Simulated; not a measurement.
# ZnS: other elements on the same sites, part 3 of 4

The structure type of ZnS is kept and its elements are changed: S → Se; S → P; Zn → Mn. Wanted are volume, gap and formation energy of each.

DFT PBEsol, scalar-relativistic, plane waves, PAW. The steps go on from the part before.

### Step 12. Relaxing cell and atoms (MnS)

input.yaml reads:

```yaml
crystal:
  lattice:
    - [0.0, 2.8087430198, 2.8087430198]
    - [2.8087430198, 0.0, 2.8087430198]
    - [2.8087430198, 2.8087430198, 0.0]
  atoms:
    - { symbol: Mn, position: [0.0, 0.0, 0.0], spin: 4.56 }
    - { symbol: S, position: [0.25, 0.25, 0.25], spin: 0.13 }
basis:
  ecutwfc: 420
kpoints:
  mp_grid: { grid: [14, 14, 14] }
hamiltonian:
  xc: pbesol
scf:
  occupations: { method: gaussian, width: 0.1 }
output:
  forces: true
  stress: true
  eigenvalues: true
  populations: true
magnetization:
  spin_polarized: true
relax:
  adjacent_minimum: "off"
  f_tol: 0.01
  max_steps: 60
  cell: { stress_tol: 0.1 }
```

Command:

```bash
$ dft run input.yaml --threads 1 --pin off --max-ram 2560MiB --backend cpu --events-out ev --progress --plain --runs-dir out
```

Output:

```text
Warning: RAYON_NUM_THREADS=1 ignored (pool sized by the plan → 1); use --threads N
Engine: dft, x86_64-unknown-linux-gnu
Pseudopotentials: kind: paw
Pseudopotential: Mn, paw, valence charge 15, recommended cutoff 420 eV (normal), Mn.paw
Pseudopotential: S, paw, valence charge 6, recommended cutoff 420 eV (normal), S.paw
Functional definition: PBEsol
  exchange = pbesol_x
  correlation = pbesol_c
Crystal: 2 atoms, lattice volume = 44.317 Å³
Basis set: ecut = 420 eV, 893 PW (Γ), exchange–correlation on 54×54×54 points (8 copies of the dense FFT grid, shifted against one another)
Bands: 17, of which v1, the nominal top of the filled ones, is band 11 counted from 1 (10 counted from 0)
Symmetry: 24 space group operations
Space group: F-43m (ITA 216), of the structure as read, at distance tolerance 3.5e-5 Å
Magnetic group: BNS 216.74 (UNI 1576), of the structure as read, at distance tolerance 3.5e-5 Å
k-points: 104 of 2744 (time reversal used)
Non-local potential: Mn, projectors of the file, l = 0: 3, l = 1: 2, l = 2: 3, l = 3: 1
Non-local potential: S, projectors of the file, l = 0: 2, l = 1: 2, l = 2: 2
PAW form: soft (Blöchl's): semilocal exchange-correlation on the pseudo side does not see the compensation charge
PAW frozen core: Mn, regenerated for the run's functional, and the local potential with it (the file was generated under x = pbe(κ = 0.804, μ = 0.2195149727645171), c = pbe(β = 0.06672455060314922))
PAW frozen core: S, regenerated for the run's functional, and the local potential with it (the file was generated under x = pbe(κ = 0.804, μ = 0.2195149727645171), c = pbe(β = 0.06672455060314922))
PAW one-centre angular grid: Mn, 590 points (default); XC on 64 Gauss nodes
PAW one-centre angular grid: S, 110 points (default); XC on 64 Gauss nodes
Initial density: superposition of atomic densities (chi_scale 0.1, normalization cell, long waves kept (reshape's long-wave potential 0.00 eV rms))
Starting moments: Σ|m| = 4.69 μB on 2 of 2 sites
Initial wavefunctions: pseudopotential atomic-orbital guess
Functional: x = pbesol(κ = 0.804, μ = 0.12345679012345678), c = pbesol(β = 0.046)
SCF iter   1: F=—  HF=-4753.800498 eV  |F-HF|=—  |Δ(HF+E_count)|=         —  Δρ=4.79e-2 (↑4.79e-2 ↓3.07e-2)  dr2=2.58e0  dr2_m=5.58e-2  M=4.725 μB ∫|m|=4.725 μB  β_m=0.30  ethr=3.10e-3  ⟨swp⟩=4.5  Hψ=16701  notcnv=0
Mixer restart at iter 1: flushing history
preconditioner: auto → Kerker (q_TF=auto, 2.409 Å⁻¹)  [metal: Δε(μ)=0.013 eV  Ē_g=9.081 eV  σ=0.100 eV  W_gap=0.07  n_scr=14 (ndim 8)  ℏωp=20.1 eV  f_vac=0.000  D(μ)=1.58/eV (n_scr^D=14)]
spin=Collinear: Kerker preconditioning applied to the charge; magnetization (m = ρ↑ − ρ↓) channel mixes plain (no charge-response kernel on spin).
SCF iter   2: F=—  HF=-4753.877458 eV  |F-HF|=—  |Δ(HF+E_count)|=   7.70e-2  Δρ=1.92e-2 (↑1.92e-2 ↓1.79e-2)  dr2=7.18e-1  dr2_m=6.84e-3  M=4.735 μB ∫|m|=4.735 μB  β_m=0.41  ethr=3.10e-3  ⟨swp⟩=2.7  Hψ=7714  notcnv=0  defer=370
SCF iter   3: F=—  HF=-4754.158137 eV  |F-HF|=—  |Δ(HF+E_count)|=   2.81e-1  Δρ=7.69e-3 (↑6.28e-3 ↓7.69e-3)  dr2=1.16e-1  dr2_m=1.72e-3  M=4.774 μB ∫|m|=4.774 μB  β_m=0.66  ethr=3.10e-3  ⟨swp⟩=2.0  Hψ=5121  notcnv=0  defer=375
SCF iter   4: F=—  HF=-4754.297161 eV  |F-HF|=—  |Δ(HF+E_count)|=         —  Δρ=6.17e-3 (↑3.79e-3 ↓6.17e-3)  dr2=4.56e-2  dr2_m=4.39e-3  M=4.890 μB ∫|m|=4.890 μB  β_m=0.66  ethr=5.53e-4  ⟨swp⟩=2.3  Hψ=6171  notcnv=0  defer=372
Mixer restart at iter 4: flushing history
SCF iter   5: F=—  HF=-4754.303796 eV  |F-HF|=—  |Δ(HF+E_count)|=   6.63e-3  Δρ=3.48e-3 (↑3.19e-3 ↓3.48e-3)  dr2=1.82e-2  dr2_m=2.66e-3  M=4.910 μB ∫|m|=4.910 μB  β_m=0.80  ethr=2.17e-4  ⟨swp⟩=2.4  Hψ=5440  notcnv=0  defer=368
SCF iter   6: F=—  HF=-4754.303863 eV  |F-HF|=—  |Δ(HF+E_count)|=   6.74e-5  Δρ=3.09e-3 (↑3.09e-3 ↓7.96e-4)  dr2=3.29e-3  dr2_m=9.36e-4  M=4.914 μB ∫|m|=4.914 μB  β_m=0.68  ethr=8.66e-5  ⟨swp⟩=2.0  Hψ=5488  notcnv=0  defer=368
SCF iter   7: F=—  HF=-4754.302460 eV  |F-HF|=—  |Δ(HF+E_count)|=   1.40e-3  Δρ=9.09e-4 (↑5.45e-4 ↓9.09e-4)  dr2=6.84e-4  dr2_m=8.77e-5  M=4.918 μB ∫|m|=4.918 μB  β_m=0.84  ethr=1.57e-5  ⟨swp⟩=2.0  Hψ=6287  notcnv=0  defer=368
SCF iter   8: F=—  HF=-4754.303654 eV  |F-HF|=—  |Δ(HF+E_count)|=   1.19e-3  Δρ=3.53e-4 (↑3.53e-4 ↓2.30e-4)  dr2=1.38e-4  dr2_m=2.90e-6  M=4.911 μB ∫|m|=4.911 μB  β_m=0.92  ethr=3.26e-6  ⟨swp⟩=2.0  Hψ=4986  notcnv=0  defer=368
SCF iter   9: F=—  HF=-4754.303753 eV  |F-HF|=—  |Δ(HF+E_count)|=   9.84e-5  Δρ=7.95e-5 (↑7.49e-5 ↓7.95e-5)  dr2=8.65e-6  dr2_m=1.04e-7  M=4.913 μB ∫|m|=4.913 μB  β_m=0.96  ethr=6.57e-7  ⟨swp⟩=2.1  Hψ=5111  notcnv=0  defer=368
SCF iter  10: F=—  HF=-4754.303772 eV  |F-HF|=—  |Δ(HF+E_count)|=   1.92e-5  Δρ=2.93e-5 (↑2.93e-5 ↓1.40e-5)  dr2=3.52e-7  dr2_m=1.38e-7  M=4.913 μB ∫|m|=4.913 μB  β_m=0.98  ethr=4.12e-8  ⟨swp⟩=2.3  Hψ=5174  notcnv=0  defer=368
SCF iter  11: F=—  HF=-4754.303772 eV  |F-HF|=—  |Δ(HF+E_count)|=   5.35e-7  Δρ=4.97e-6 (↑4.97e-6 ↓3.33e-6)  dr2=2.41e-8  dr2_m=3.29e-9  M=4.914 μB ∫|m|=4.914 μB  β_m=0.99  ethr=1.68e-9  ⟨swp⟩=2.0  Hψ=4806  notcnv=0  defer=368
SCF iter  12: F=-4754.303772 eV  HF=-4754.303772 eV  |F-HF|=5.55e-11  |Δ(HF+E_count)|=   3.67e-8  Δρ=1.89e-6 (↑1.65e-6 ↓1.89e-6)  dr2=8.15e-9  dr2_m=3.42e-11  M=4.914 μB ∫|m|=4.914 μB  ethr=1.15e-10  ⟨swp⟩=4.7  Hψ=14547  notcnv=0
SCF 1 converged in 12 iterations: F = -4754.303772 eV  dr2 = 8.15e-9
relax step   1: F+E_penalty+E_count = -4754.30377229 eV  Δ(F+E_penalty+E_count) = +0.000e0 eV  max|allowed force component| = 9.483e-17 eV/Å  Δτ_max = 0.0000 Å  P = -2.527 GPa  Ω = 44.317 Å³  (12 SCF iters, dr2 threshold 1.00e-7 eV, accepted)
Crystal: 2 atoms, lattice volume = 43.093 Å³
Basis set: ecut = 420 eV, 869 PW (Γ), exchange–correlation on 54×54×54 points (8 copies of the dense FFT grid, shifted against one another)
Initial density: handed on by an earlier stage of this run
Starting moments: Σ|m| = 4.69 μB on 2 of 2 sites; this step starts from the density that it was given
Initial wavefunctions: those handed on with the density
iter 1 solved again at ethr=3.95e-6 eV; its pass at ethr=3.10e-3 eV (dr2=8.30e-4 eV) is discarded
SCF iter   1: F=—  HF=-4754.318363 eV  |F-HF|=—  |Δ(HF+E_count)|=         —  Δρ=3.61e-3 (↑3.61e-3 ↓2.88e-3)  dr2=9.02e-4  dr2_m=4.00e-3  M=4.839 μB ∫|m|=4.839 μB  β_m=0.65  ethr=3.95e-6  ⟨swp⟩=1.9  Hψ=20455  notcnv=0
preconditioner: auto → none  [metal: Δε(μ)=0.006 eV  Ē_g=9.317 eV  σ=0.100 eV  W_gap=0.03  n_scr=0 (ndim 8)  ℏωp=20.4 eV  f_vac=0.020  D(μ)=1.25/eV (n_scr^D=14)]
SCF iter   2: F=—  HF=-4754.318892 eV  |F-HF|=—  |Δ(HF+E_count)|=   5.29e-4  Δρ=1.31e-3 (↑1.04e-3 ↓1.31e-3)  dr2=1.25e-4  dr2_m=5.33e-4  M=4.838 μB ∫|m|=4.838 μB  β_m=0.63  ethr=3.95e-6  ⟨swp⟩=2.1  Hψ=4946  notcnv=0
SCF iter   3: F=—  HF=-4754.319662 eV  |F-HF|=—  |Δ(HF+E_count)|=   7.71e-4  Δρ=7.23e-4 (↑7.23e-4 ↓3.73e-4)  dr2=3.90e-5  dr2_m=1.13e-4  M=4.832 μB ∫|m|=4.832 μB  β_m=0.61  ethr=5.97e-7  ⟨swp⟩=2.0  Hψ=5648  notcnv=0
SCF iter   4: F=—  HF=-4754.319734 eV  |F-HF|=—  |Δ(HF+E_count)|=   7.13e-5  Δρ=1.60e-4 (↑1.53e-4 ↓1.60e-4)  dr2=3.22e-5  dr2_m=1.20e-6  M=4.831 μB ∫|m|=4.831 μB  β_m=0.55  ethr=1.86e-7  ⟨swp⟩=2.0  Hψ=5735  notcnv=0
SCF iter   5: F=—  HF=-4754.319762 eV  |F-HF|=—  |Δ(HF+E_count)|=   2.88e-5  Δρ=9.98e-5 (↑5.13e-5 ↓9.98e-5)  dr2=3.01e-6  dr2_m=1.79e-6  M=4.830 μB ∫|m|=4.830 μB  β_m=0.77  ethr=1.53e-7  ⟨swp⟩=2.2  Hψ=5139  notcnv=0
SCF iter   6: F=—  HF=-4754.319792 eV  |F-HF|=—  |Δ(HF+E_count)|=   2.96e-5  Δρ=1.33e-5 (↑8.44e-6 ↓1.33e-5)  dr2=1.22e-7  dr2_m=3.34e-8  M=4.828 μB ∫|m|=4.828 μB  β_m=0.86  ethr=1.43e-8  ⟨swp⟩=2.3  Hψ=6127  notcnv=0
SCF iter   7: F=-4754.319792 eV  HF=-4754.319792 eV  |F-HF|=3.48e-8  |Δ(HF+E_count)|=   3.57e-7  Δρ=6.26e-6 (↑6.26e-6 ↓4.19e-6)  dr2=4.41e-8  dr2_m=7.81e-10  M=4.828 μB ∫|m|=4.828 μB  ethr=5.80e-10  ⟨swp⟩=2.0  Hψ=11436  notcnv=0
SCF 2 converged in 7 iterations: F = -4754.319792 eV  dr2 = 4.41e-8
relax step   2: F+E_penalty+E_count = -4754.31979243 eV  Δ(F+E_penalty+E_count) = -1.602e-2 eV  max|allowed force component| = 2.082e-17 eV/Å  Δτ_max = 0.0000 Å  P = -1.640 GPa  Ω = 43.093 Å³  energy of the carried Pulay correction = +1.866e-4 eV  (7 SCF iters, dr2 threshold 2.00e-7 eV, accepted)
Crystal: 2 atoms, lattice volume = 41.001 Å³
Basis set: ecut = 420 eV, 821 PW (Γ), exchange–correlation on 54×54×54 points (8 copies of the dense FFT grid, shifted against one another)
iter 1 solved again at ethr=2.23e-5 eV; its pass at ethr=3.10e-3 eV (dr2=4.69e-3 eV) is discarded
SCF iter   1: F=—  HF=-4754.331655 eV  |F-HF|=—  |Δ(HF+E_count)|=         —  Δρ=7.85e-3 (↑7.85e-3 ↓7.68e-3)  dr2=4.69e-3  dr2_m=2.19e-2  M=4.655 μB ∫|m|=4.655 μB  β_m=0.30  ethr=2.23e-5  ⟨swp⟩=1.0  Hψ=20592  notcnv=0
preconditioner: auto → Kerker (q_TF=auto, 2.440 Å⁻¹)  [metal: Δε(μ)=0.012 eV  Ē_g=9.498 eV  σ=0.100 eV  W_gap=0.07  n_scr=14 (ndim 8)  ℏωp=20.9 eV  f_vac=0.009  D(μ)=1.42/eV (n_scr^D=14)]
spin=Collinear: Kerker preconditioning applied to the charge; magnetization (m = ρ↑ − ρ↓) channel mixes plain (no charge-response kernel on spin).
SCF iter   2: F=—  HF=-4754.331583 eV  |F-HF|=—  |Δ(HF+E_count)|=   7.18e-5  Δρ=5.78e-3 (↑5.78e-3 ↓5.78e-3)  dr2=3.34e-3  dr2_m=1.21e-2  M=4.649 μB ∫|m|=4.649 μB  β_m=0.65  ethr=2.23e-5  ⟨swp⟩=1.0  Hψ=3536  notcnv=0
SCF iter   3: F=—  HF=-4754.331416 eV  |F-HF|=—  |Δ(HF+E_count)|=   1.67e-4  Δρ=3.60e-4 (↑3.60e-4 ↓3.31e-4)  dr2=2.38e-4  dr2_m=5.21e-6  M=4.632 μB ∫|m|=4.632 μB  β_m=0.82  ethr=1.59e-5  ⟨swp⟩=2.1  Hψ=4818  notcnv=0
SCF iter   4: F=—  HF=-4754.331451 eV  |F-HF|=—  |Δ(HF+E_count)|=   3.49e-5  Δρ=2.41e-4 (↑2.41e-4 ↓1.71e-4)  dr2=5.77e-5  dr2_m=9.26e-6  M=4.633 μB ∫|m|=4.633 μB  β_m=0.91  ethr=1.13e-6  ⟨swp⟩=2.5  Hψ=5304  notcnv=0
SCF iter   5: F=—  HF=-4754.331486 eV  |F-HF|=—  |Δ(HF+E_count)|=   3.48e-5  Δρ=2.68e-4 (↑2.68e-4 ↓9.95e-5)  dr2=3.92e-5  dr2_m=3.74e-6  M=4.633 μB ∫|m|=4.633 μB  β_m=0.81  ethr=2.75e-7  ⟨swp⟩=2.3  Hψ=5185  notcnv=0
SCF iter   6: F=—  HF=-4754.331480 eV  |F-HF|=—  |Δ(HF+E_count)|=   5.20e-6  Δρ=6.04e-5 (↑6.04e-5 ↓4.34e-5)  dr2=3.50e-6  dr2_m=3.80e-7  M=4.634 μB ∫|m|=4.634 μB  β_m=0.91  ethr=1.87e-7  ⟨swp⟩=2.5  Hψ=5628  notcnv=0
SCF iter   7: F=—  HF=-4754.331483 eV  |F-HF|=—  |Δ(HF+E_count)|=   2.42e-6  Δρ=3.61e-5 (↑2.11e-5 ↓3.61e-5)  dr2=1.26e-6  dr2_m=3.83e-8  M=4.634 μB ∫|m|=4.634 μB  β_m=0.95  ethr=1.66e-8  ⟨swp⟩=2.0  Hψ=4726  notcnv=0
SCF iter   8: F=—  HF=-4754.331484 eV  |F-HF|=—  |Δ(HF+E_count)|=   7.01e-7  Δρ=7.82e-6 (↑7.82e-6 ↓3.49e-6)  dr2=5.27e-8  dr2_m=2.80e-9  M=4.634 μB ∫|m|=4.634 μB  β_m=0.98  ethr=6.00e-9  ⟨swp⟩=2.3  Hψ=4782  notcnv=0
SCF iter   9: F=-4754.331484 eV  HF=-4754.331484 eV  |F-HF|=8.89e-10  |Δ(HF+E_count)|=   1.61e-8  Δρ=1.95e-6 (↑1.40e-6 ↓1.95e-6)  dr2=6.57e-9  dr2_m=1.99e-10  M=4.634 μB ∫|m|=4.634 μB  ethr=2.51e-10  ⟨swp⟩=2.0  Hψ=9931  notcnv=0
SCF 3 converged in 9 iterations: F = -4754.331484 eV  dr2 = 6.57e-9
relax step   3: F+E_penalty+E_count = -4754.33148355 eV  Δ(F+E_penalty+E_count) = -1.169e-2 eV  max|allowed force component| = 6.823e-17 eV/Å  Δτ_max = 0.0000 Å  P = -0.151 GPa  Ω = 41.001 Å³  energy of the carried Pulay correction = +5.180e-4 eV  (9 SCF iters, dr2 threshold 2.00e-7 eV, accepted)
[... 11 lines left out ...]
relax step   4: F+E_penalty+E_count = -4754.33163302 eV  Δ(F+E_penalty+E_count) = -1.495e-4 eV  max|allowed force component| = 6.361e-17 eV/Å  Δτ_max = 0.0000 Å  P = -0.036 GPa  Ω = 40.801 Å³  energy of the carried Pulay correction = +5.507e-4 eV  (7 SCF iters, dr2 threshold 5.69e-8 eV, accepted)
Initial wavefunctions: pseudopotential atomic-orbital guess (no wavefunctions were taken with the density)
iter 1 solved again at ethr=7.89e-8 eV; its pass at ethr=3.10e-3 eV (dr2=1.66e-5 eV) is discarded
SCF iter   1: F=—  HF=-4754.331086 eV  |F-HF|=—  |Δ(HF+E_count)|=         —  Δρ=7.49e-5 (↑3.29e-5 ↓7.49e-5)  dr2=1.52e-6  dr2_m=5.29e-7  M=4.609 μB ∫|m|=4.609 μB  β_m=0.65  ethr=7.89e-8  ⟨swp⟩=3.0  Hψ=28054  notcnv=0
preconditioner: auto → none  [metal: Δε(μ)=0.009 eV  Ē_g=9.517 eV  σ=0.100 eV  W_gap=0.05  n_scr=0 (ndim 8)  ℏωp=21.0 eV  f_vac=0.011  D(μ)=1.43/eV (n_scr^D=14)]
SCF iter   2: F=—  HF=-4754.331085 eV  |F-HF|=—  |Δ(HF+E_count)|=   1.49e-6  Δρ=2.75e-5 (↑1.35e-5 ↓2.75e-5)  dr2=1.79e-7  dr2_m=7.06e-8  M=4.609 μB ∫|m|=4.609 μB  β_m=0.52  ethr=7.25e-9  ⟨swp⟩=2.2  Hψ=5004  notcnv=0
SCF iter   3: F=—  HF=-4754.331085 eV  |F-HF|=—  |Δ(HF+E_count)|=   5.36e-7  Δρ=2.35e-5 (↑2.35e-5 ↓1.42e-5)  dr2=6.28e-8  dr2_m=1.05e-7  M=4.609 μB ∫|m|=4.609 μB  β_m=0.53  ethr=8.52e-10  ⟨swp⟩=2.0  Hψ=5741  notcnv=0
SCF iter   4: F=—  HF=-4754.331086 eV  |F-HF|=—  |Δ(HF+E_count)|=   1.31e-7  Δρ=1.17e-5 (↑8.12e-6 ↓1.17e-5)  dr2=2.09e-8  dr2_m=3.35e-8  M=4.609 μB ∫|m|=4.609 μB  β_m=0.76  ethr=2.99e-10  ⟨swp⟩=2.4  Hψ=5089  notcnv=0
SCF iter   5: F=—  HF=-4754.331086 eV  |F-HF|=—  |Δ(HF+E_count)|=   2.51e-7  Δρ=1.18e-5 (↑1.18e-5 ↓5.93e-6)  dr2=1.74e-8  dr2_m=2.69e-8  M=4.609 μB ∫|m|=4.609 μB  β_m=0.79  ethr=9.96e-11  ⟨swp⟩=2.1  Hψ=5700  notcnv=0
SCF iter   6: F=—  HF=-4754.331086 eV  |F-HF|=—  |Δ(HF+E_count)|=   1.02e-8  Δρ=2.07e-6 (↑2.07e-6 ↓1.52e-6)  dr2=4.87e-9  dr2_m=1.34e-10  M=4.609 μB ∫|m|=4.609 μB  β_m=0.79  ethr=8.26e-11  ⟨swp⟩=2.0  Hψ=4931  notcnv=0
SCF iter   7: F=—  HF=-4754.331086 eV  |F-HF|=—  |Δ(HF+E_count)|=   4.38e-9  Δρ=1.54e-7 (↑1.54e-7 ↓9.83e-8)  dr2=8.49e-12  dr2_m=4.17e-12  M=4.609 μB ∫|m|=4.609 μB  β_m=0.89  ethr=2.32e-11  ⟨swp⟩=2.3  Hψ=5353  notcnv=0
SCF iter   8: F=-4754.331086 eV  HF=-4754.331086 eV  |F-HF|=8.19e-12  |Δ(HF+E_count)|=  3.82e-11  Δρ=1.06e-7 (↑3.40e-8 ↓1.06e-7)  dr2=9.49e-12  dr2_m=5.30e-13  M=4.609 μB ∫|m|=4.609 μB  ethr=1.00e-12  ⟨swp⟩=2.5  Hψ=10899  notcnv=0
SCF 5 converged in 8 iterations: F = -4754.331086 eV  dr2 = 9.49e-12
relax step   5: F+E_penalty+E_count = -4754.33108588 eV  Δ(F+E_penalty+E_count) = +5.471e-4 eV  max|allowed force component| = 5.435e-17 eV/Å  Δτ_max = 0.0000 Å  P = -0.036 GPa  Ω = 40.801 Å³  stress off target by 3.60e-2 GPa  SCF on the basis re-selected at this cell (its energy is not comparable with the rows above)  (8 SCF iters)
basis re-selected at this cell: Δ(F+E_penalty+E_count) = +5.471e-4 eV, ΔP = +0.000 GPa vs the last step (what re-selecting the basis moved, of the pressure what is left beyond the Pulay correction that the steps carried, after the strain that the cell walked since its last selection, with what the two solves' SCF thresholds leave and, on support functions, any second-order correction that the steps lacked; it is no measure of the basis error at this ecutwfc). This SCF's stress stands 3.60e-2 GPa from its target on what of the cell is left free (relax.cell.stress_tol is 1.00e-1 GPa) and its largest allowed force component is 5.44e-17 eV/Å (relax.f_tol is 1.00e-2 eV/Å): within both
SCF converged after 8 iterations
Magnetization: 4.6089 μB (12.8045 up, 8.1955 down)
Absolute magnetization: 4.6089 μB (∫|ρ↑−ρ↓|, with the PAW one-centre terms)
Spin contamination: 0.0349 ħ² per cell (⟨S²⟩ above its minimum at these occupations)
Per-site moments (μB) at R_I (Å): [(3.8983183777164965, 0.9761145274080983), (0.0912060530205173, 0.9761145274080983)]
Free energy (F): -4754.331086 eV
Harris-Foulkes:  -4754.331086 eV  (|F-HF|=8.19e-12)
Internal energy: -4754.323955 eV  (E = F + TS)
E sigma→0 (E₀):  -4754.327520 eV
Entropy (-TS):   -0.007131 eV (-3.566 meV/atom)
Fermi energy:    8.052197 eV
--- Per-component energies (eV) ---
  E_band       = -341.284312
  E_kinetic    = 406.932136
  E_local      = -2728.197226  (includes V_loc(G=0)·N_el)
  E_nonlocal   = 280.178227
  E_hartree    = 1119.407992
  E_xc         = -206.540966
  E_vxc        = -229.214083  (∫ρ·V_xc dr)
  E_paw        = -1859.591904  (= ΣΔE_a)
  E_vpaw       = -309.799519  (= ΣTr[D̂ρ^β])
  E_aug_tail   = -0.000009  (compensation charges beyond the density's cutoff)
  E_ewald      = -1766.743805
  E_core_change = 0.231600  (= ΣΔE_core)
  E_smearing   = -0.007131  (= −TS)
  E_closure    = -0.000000  (closes the sum)
  Σ components = -4754.331086   (vs F -4754.331086, Δ=0.00e0)
--- Forces (eV/Å), atoms counted from 1 ---
  atom   1  Mn     0.00000000    -0.00000000     0.00000000
  atom   2  S     -0.00000000     0.00000000     0.00000000
  max |Σ_I F_I| component: 3.93e-17 eV/Å
--- Stress (GPa, compression-positive) ---
       -0.036036      -0.000000      -0.000000
       -0.000000      -0.036036       0.000000
       -0.000000      -0.000000      -0.036036
  P = ⅓ Tr σ = -0.0360 GPa (-0.360 kbar)
--- Band table (eV; the first three rows and the last of 208) ---
  k-point 0 ↑: bands = ["-73.3212", "-42.1967", "-42.1967", "-42.1967", "-6.1015", "3.1490", "3.1490", "3.1490", "5.0978", "5.0978", "8.7951", "8.7951", "8.7951", "9.3791", "14.0799", "14.0799", "14.0799"]
  k-point 1 ↑: bands = ["-73.3212", "-42.1969", "-42.1967", "-42.1967", "-6.0668", "3.0884", "3.1630", "3.1630", "5.0937", "5.0937", "8.3894", "8.7370", "8.7370", "9.7638", "14.0269", "14.1699", "14.1699"]
  k-point 2 ↑: bands = ["-73.3212", "-42.1976", "-42.1968", "-42.1968", "-5.9674", "2.9248", "3.2012", "3.2012", "5.0864", "5.0864", "7.7544", "8.5781", "8.5781", "10.3235", "13.9446", "14.3924", "14.3924"]
  k-point 103 ↓: bands = ["-68.9438", "-37.9005", "-37.8987", "-37.8975", "-4.7908", "3.3570", "3.7666", "4.4928", "7.8832", "8.6217", "9.3318", "9.5986", "10.1734", "14.0622", "15.4716", "16.2651", "16.4954"]
--- Relaxed structure (4 steps of the walk, 4 accepted, 1 SCFs on fresh bases) ---
  F+E_penalty+E_count = -4754.33108588 eV   max|allowed force component| = 5.435e-17 eV/Å   (the final SCF, on the basis selected at the relaxed cell)
  cell:  # Å, volume = 40.8008 Å³
    - [-5.095372032895585e-35, 2.732412049255612, 2.732412049255612]
    - [2.732412049255612, -3.0572232197373488e-34, 2.732412049255612]
    - [2.732412049255612, 2.732412049255612, -7.6430580493433804e-34]
  atoms:
    - { symbol: Mn, position: [-2.5427709691093616e-34, -5.428387462143574e-35, 1.9142208419137895e-34] }
    - { symbol: S, position: [0.25000000000000006, 0.25000000000000006, 0.25000000000000006] }
--- Löwdin populations: 2 sites ---
  site symbol       q [e]    m [muB]
     0     Mn     14.0356     4.2935
     1      S      6.7660     0.2371
  spilling = 0.009449 (of n_electrons = 21.000000)
```

Run time: 2.2 min. Hardware: 1 thread of Intel Xeon Platinum 8259CL at 2.50GHz (Skylake/Cascade Lake), shared host; peak memory 0.54 GiB.

Step by step:

| step | E - E(step 1) (eV/cell) | largest force component (eV/Å) | pressure (GPa) | volume (Å³) |
| --- | --- | --- | --- | --- |
| 1 | 0.0000 | 0.0000 | -2.53 | 44.32 |
| 2 | -0.0160 | 0.0000 | -1.64 | 43.09 |
| 3 | -0.0277 | 0.0000 | -0.15 | 41.00 |
| 4 | -0.0279 | 0.0000 | -0.04 | 40.80 |
| 5 | -0.0273 | 0.0000 | -0.04 | 40.80 |

Step 1 is the start. Step 5 repeats the geometry before it on a plane-wave basis chosen anew for that cell, so its energy need not be comparable with the rows above.

Lengths and angles in the start's conventional setting:

|  | before | after | change |
| --- | --- | --- | --- |
| a (Å) | 5.617 | 5.465 | -2.7 % |
| b (Å) | 5.617 | 5.465 | -2.7 % |
| c (Å) | 5.617 | 5.465 | -2.7 % |
| volume (Å³/atom) | 22.16 | 20.40 | -7.9 % |
| shortest distance (Å) | 2.432 | 2.366 | -2.7 % |
| space group (0.01 Å) | F-43m | F-43m | same |

The run keeps the 24 symmetry operations of the start, so it could not have lowered the symmetry.

Per atom:

| atom | moment in the atom's sphere (μB) | Löwdin electrons |
| --- | --- | --- |
| Mn1 | 3.90 | 14.04 |
| S2 | 0.09 | 6.77 |

The Löwdin counts miss 0.20 of the 21 electrons, which the atomic orbitals do not span, so they are no charges.

(Part 3 of 4 ends here.)
